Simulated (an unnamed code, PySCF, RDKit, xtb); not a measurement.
# C3H6O: from the formula to a structure

Task: start from the formula C3H6O, draw up candidate structures, narrow them down in stages, and characterise the one that lies lowest at 298.15 K.

The funnel: GFN2-xTB relaxations, single points with a density functional, relaxations at B3LYP-D3(BJ)/def2-SVP, harmonic vibrations, and a last energy at a higher level. All values are calculated.

5 further runs of the same task are left out: 5 set aside as unsound or not needed.

## 1. Drawing up candidates

A program enumerates the bonding patterns with one Lewis structure each (two rings at most, one unusual centre or charged pair), with their diastereomers. O–O, O–halogen and N–halogen bonds and N–N–N chains are not drawn. That gives 26 candidates.

c008 CC[C]O (triplet); c049 CC(C)=O; c056 C=C(C)O; c132 [CH2-]/[O+]=C\C; c151 [CH]COC; c159 [CH]CCO; c183 C=CCO; c214 C[C]CO (triplet); c265 [CH]C(C)O; c368 C/C=C\O; c400 [CH]COC (triplet); c481 C=COC; c506 [CH]OCC (triplet); c533 C[C@@H]1CO1; c562 C[C]OC; c605 [CH]C(C)O (triplet); c606 C[C]OC (triplet); c642 [CH]OCC; c743 [CH2-]/[O+]=C/C; c761 OC1CC1; c862 C[C]CO; c927 C/C=C/O; c959 C1COC1; c972 CC[C]O; c987 [CH]CCO (triplet); c989 CCC=O.

Candidates are built by distance geometry, with a force field where one applies, in up to four conformers (letters a to d).

**Question.** With final energies at CCSD(T)/def2-TZVP, which structure will this search put lowest in free energy, and by what margin?

| quantity | value |
| --- | --- |
| lowest structure found | CC(C)=O, singlet, C2v |
| next finalist | CCC=O, singlet, 7.5 kcal/mol higher in G |
| share at equilibrium, among the finalists | 100.0 % |
| harmonic wavenumbers, lowest and highest (B3LYP-D3(BJ)/def2-SVP) | 32 and 3161 cm⁻¹ |
| rotational constants, same geometry | 0.337, 0.2831, 0.1633 cm⁻¹ |
| dipole moment (PBE0/def2-TZVPD) | 3.06 D |
| HOMO energy (PBE0/def2-TZVPD) | -7.28 eV |
| LUMO energy (PBE0/def2-TZVPD) | -0.48 eV |
| HOMO–LUMO gap (PBE0/def2-TZVPD) | 6.79 eV |
| lowest excitation (TD-B3LYP/def2-SVPD) | 4.42 eV (f = 0.000) |
| strongest of the states computed, same level | 8.40 eV (f = 0.047) |
| lowest triplet excitation, same level, Tamm-Dancoff | 3.84 eV |
| vertical ionisation energy | 9.56 eV |
| vertical electron affinity | -1.14 eV (unbound: the value depends on the basis) |
| vertical triplet less singlet | +3.78 eV |

`CC(C)=O` comes out lowest. The margin of 7.5 kcal/mol over the next finalist is beyond the usual error of the last level; it says nothing of structures that weren't ranked. GFN2-xTB, HF/STO-3G, r2SCAN-D4/def2-SVP, B3LYP-D3(BJ)/def2-SVP, HF/def2-TZVP and MP2/def2-TZVP already put its bonding pattern lowest among the structures in one piece. One minimum inside the window was never screened. A measured dipole moment is 2.88 D (NIST CCCBDB Release 22 (SRD 101), experimental dipoles). The calculated dipole moment of 3.06 D is off by +0.18 D. A measured ionisation energy is 9.7 eV (a printed reference work, textbook). The calculated vertical ionisation energy of 9.56 eV is off by -0.14 eV. Unless marked vertical, the measured value is likely adiabatic, which lies below the vertical one, so the like-for-like miss differs. Measured bands beside the harmonic value that lies nearest after scaling by 0.96 (printed unscaled): 1365 cm⁻¹ (“In situ IR spectroscopy data and effect of the operational parameters on the photocatalytic activity of N-doped TiO2”, 2019, pmc:6517577), calculated 1428 cm⁻¹; 1435 cm⁻¹ (“In situ IR spectroscopy data and effect of the operational parameters on the photocatalytic activity of N-doped TiO2”, 2019, pmc:6517577), calculated 1461 cm⁻¹; 1694 cm⁻¹ (300 K; molecule solution; “Aggregation induced emission behavior in oleylamine acetone system and its application to get improved photocurrent from In2S3 quantum dots”, 2020, pmc:7661720), calculated 1839 cm⁻¹; 2970 cm⁻¹ (“In situ IR spectroscopy data and effect of the operational parameters on the photocatalytic activity of N-doped TiO2”, 2019, pmc:6517577), calculated 3102 cm⁻¹. The calculated values lie +1.8 to +8.6 % away; anharmonicity is left out, and bands are matched by nearness alone, so a match can be wrong and a large miss can look smaller than it is. Of 14 measured bands 4 are shown: one to each calculated mode, the highest modes. Measured heats of formation are -216.07 kJ/mol (298.15 K; Active Thermochemical Tables 1.112) for c049a and -185.6 kJ/mol (298.15 K; CRC Handbook of Chemistry and Physics) for c989a: a difference of +30.5 kJ/mol, against +27.9 calculated. The search is not exhaustive (a finite list of starts, one conformer a finalist), so a lower isomer can't be ruled out. Patterns outside the rules of the enumeration were met only by chance.
